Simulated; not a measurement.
# KZnF3 (Pm-3m): cell relaxations under several functionals, by script

Aim: cell relaxations under several functionals, for KZnF3 (Pm-3m), run from a script.

Computed with the Python package of the program. The levels of theory stand in the script.

**The experiment to reproduce.**

From a printed reference work, monograph, for a bulk crystal of KZnF3: lattice constant a 4.055 Å.

The results are compared with them further down.

## Step 1: Starting point

The structure is cubic, space group Pm-3m (No. 221). Conventional cell: a = 4.050 Å, b = 4.050 Å, c = 4.050 Å, α = 90.00°, β = 90.00°, γ = 90.00°. K (site symmetry m-3m) is surrounded by 12 F at 2.86 Å. Zn (site symmetry m-3m) has 6 F at 2.02 Å as nearest neighbours. F (site symmetry 4/mmm) has 2 Zn at 2.02 Å and 4 K at 2.86 Å as nearest neighbours.

No structure file is read: the coordinates are typed or built in the script.

## Step 2: Script

kznf3.py reads:

```python
# -*- coding: utf-8 -*-
import dft as az
from ase import Atoms
import numpy as np

def edges_and_angles(cell):
    cell = np.asarray(cell)
    a, b, c = np.linalg.norm(cell, axis=1)
    cosines = cell[1] @ cell[2] / (b * c), cell[0] @ cell[2] / (a * c), cell[0] @ cell[1] / (a * b)
    return (a, b, c, *np.degrees(np.arccos(cosines)))

atoms = Atoms(
    ["K", "Zn", "F", "F", "F"],
    scaled_positions=[
        [0.0, 0.0, 0.0],
        [0.5, 0.5, 0.5],
        [0.5, 0.5, 0.0],
        [0.0, 0.5, 0.5],
        [0.5, 0.0, 0.5],
    ],
    cell=[
        [4.05, 0.0, 0.0],
        [0.0, 4.05, 0.0],
        [0.0, 0.0, 4.05],
    ],
    pbc=True,
)
crystal = az.Crystal.from_ase(atoms)

setup = crystal.calculation()
setup = setup.occupations("fixed")
setup = setup.basis(34 * az.Ry).kpoints(spacing=0.44)
setup = setup.relax(cell=True)

levels = [("r2scan", "d4"), ("r2scan", "rvv10"), ("revpbe", "d3bj")]
print("level            a       b       c    alpha   beta  gamma  V/atom  steps")
for name, dispersion in levels:
    seen = []
    run = setup.functional(name, dispersion=dispersion).session().plan()
    outcome = run.execute(on_event=lambda e: seen.append(e) if e["event"] == "relax_step" else None)
    cell = outcome.lattice.cell_ang
    label = name if dispersion == "none" else f"{name}+{dispersion}"
    print("{:13s} {:7.4f} {:7.4f} {:7.4f} {:6.2f} {:6.2f} {:6.2f}".format(label, *edges_and_angles(cell)), f"{abs(np.linalg.det(cell)) / len(outcome.lattice.sites):7.3f} {len(seen):5d}")
```

## Step 3: The run

Launch:

```sh
python kznf3.py
```

What it wrote:

```text
level            a       b       c    alpha   beta  gamma  V/atom  steps
DeckWarning: basis.ecutwfc = 462.593566181796 eV is below the records' recommended 500 eV, and the density's cutoff is lower with it unless basis.ecutrho_ratio is high enough to keep the records' density cutoff: compare with a run at a higher cutoff
r2scan+d4      4.0379  4.0379  4.0379  90.00  90.00  90.00  13.168     4
r2scan+rvv10   4.0273  4.0273  4.0273  90.00  90.00  90.00  13.064     4
revpbe+d3bj    4.1280  4.1280  4.1280  90.00  90.00  90.00  14.068     7
```

(Warnings from the package without file and line.)

It took 44 s on 1 thread of Arm Neoverse V1, shared host; peak memory 0.58 GiB.

Lines on the test bed's own set-up are left out of the output.

A comment line of the script is reworded here; the code is as run.

## Step 4: The engine's runs

The 3 runs, in the order started:

| run | functional | dispersion | energy (eV/atom) | final volume (Å³/atom) | pressure (GPa) | gap on the mesh (eV) | SCF cycles in all | CPU time (s) |
| --- | --- | --- | --- | --- | --- | --- | --- | --- |
| 1 | r2scan | d4 | -1460.6227 | 13.17 | 0.01 | 4.65 | 23 | 13 |
| 2 | r2scan | rvv10 | -1460.0094 | 13.06 | 0.02 | 4.62 | 25 | 20 |
| 3 | revpbe | d3bj | -1459.8144 | 14.07 | 0.00 | 3.87 | 43 | 9.2 |

Totals under unlike functionals or potentials can't be compared directly.

## Step 5: How the relaxation of run 1 went

Step by step:

```
step  energy from step 1 (eV/cell)  largest force component (eV/Å)  pressure (GPa)  volume (Å³)
   1                        0.0000                          0.0000           -0.75        66.43
   2                       -0.0013                          0.0000           -0.32        66.09
   3                       -0.0017                          0.0000            0.01        65.84
   4                       -0.0014                          0.0000            0.01        65.84
```

Step 1 is the start. Step 4 repeats the geometry before it on a plane-wave basis chosen anew for that cell, so its energy need not be comparable with the rows above. The cutoff lies under the recommended one, as the log warns, so the cell and pressures carry a basis error.

|  | before | after | change |
| --- | --- | --- | --- |
| a (Å) | 4.050 | 4.038 | -0.3 % |
| b (Å) | 4.050 | 4.038 | -0.3 % |
| c (Å) | 4.050 | 4.038 | -0.3 % |
| volume (Å³/atom) | 13.29 | 13.17 | -0.9 % |
| shortest distance (Å) | 2.025 | 2.019 | -0.3 % |
| space group (0.01 Å) | Pm-3m | Pm-3m | same |

The run keeps the 48 symmetry operations of the start, so it could not have lowered the symmetry.

## Step 6: How the relaxation of run 3 went

Step by step:

```csv
step,energy from step 1 (eV/cell),largest force component (eV/Å),pressure (GPa),volume (Å³)
1,0.0000,0.0000,4.44,66.43
2,-0.0393,0.0000,1.91,68.48
3,-0.0489,0.0000,0.15,70.10
4,-0.0489,0.0000,0.01,70.25
5,-0.0513,0.0000,0.09,70.25
6,-0.0513,0.0000,0.00,70.34
7,-0.0514,0.0000,0.00,70.34
```

Step 1 is the start. Steps 5, 7 each repeat the geometry before them on a plane-wave basis chosen anew, so the energy can jump there without any move.

|  | before | after | change |
| --- | --- | --- | --- |
| a (Å) | 4.050 | 4.128 | +1.9 % |
| b (Å) | 4.050 | 4.128 | +1.9 % |
| c (Å) | 4.050 | 4.128 | +1.9 % |
| volume (Å³/atom) | 13.29 | 14.07 | +5.9 % |
| shortest distance (Å) | 2.025 | 2.064 | +1.9 % |
| space group (0.01 Å) | Pm-3m | Pm-3m | same |

Forces and stress were held to the start's 48 operations: a distortion of lower symmetry was not tested.

## Step 7: Outcome

| quantity | value |
| --- | --- |
| runs compared | 3 |
| KZnF3 (run 1): relaxed volume, space group | 13.17 Å³/atom, Pm-3m |
| KZnF3 (run 2): relaxed volume, space group | 13.06 Å³/atom, Pm-3m |
| KZnF3 (run 3): relaxed volume, space group | 14.07 Å³/atom, Pm-3m |

Runs 1, 2: each has a cutoff under the recommended one, so what rests on them isn't a property of the system. From smallest to largest: r2SCAN+RVV10 (13.06 Å³ an atom, -1.7 % against the start), r2SCAN+D4 (13.17 Å³ an atom, -0.9 % against the start) and revPBE+D3BJ (14.07 Å³ an atom, +5.9 % against the start). The spread is 7.7 % in volume. In run 3, the volume grew by 5.9 % over 4 moves, and the space group stayed Pm-3m. Reading the output:
- The cutoff lies under the one recommended for these potentials in some of the runs.
- Forces vanish by symmetry, so the ions can't move, and the end may be a saddle. Against the measured lattice constant a of KZnF3, 4.055 Å (a printed reference work, monograph), the calculated 4.128 Å is off by +1.8 %. That is the cell relaxed with revPBE+D3(BJ). The calculation is for a static lattice.
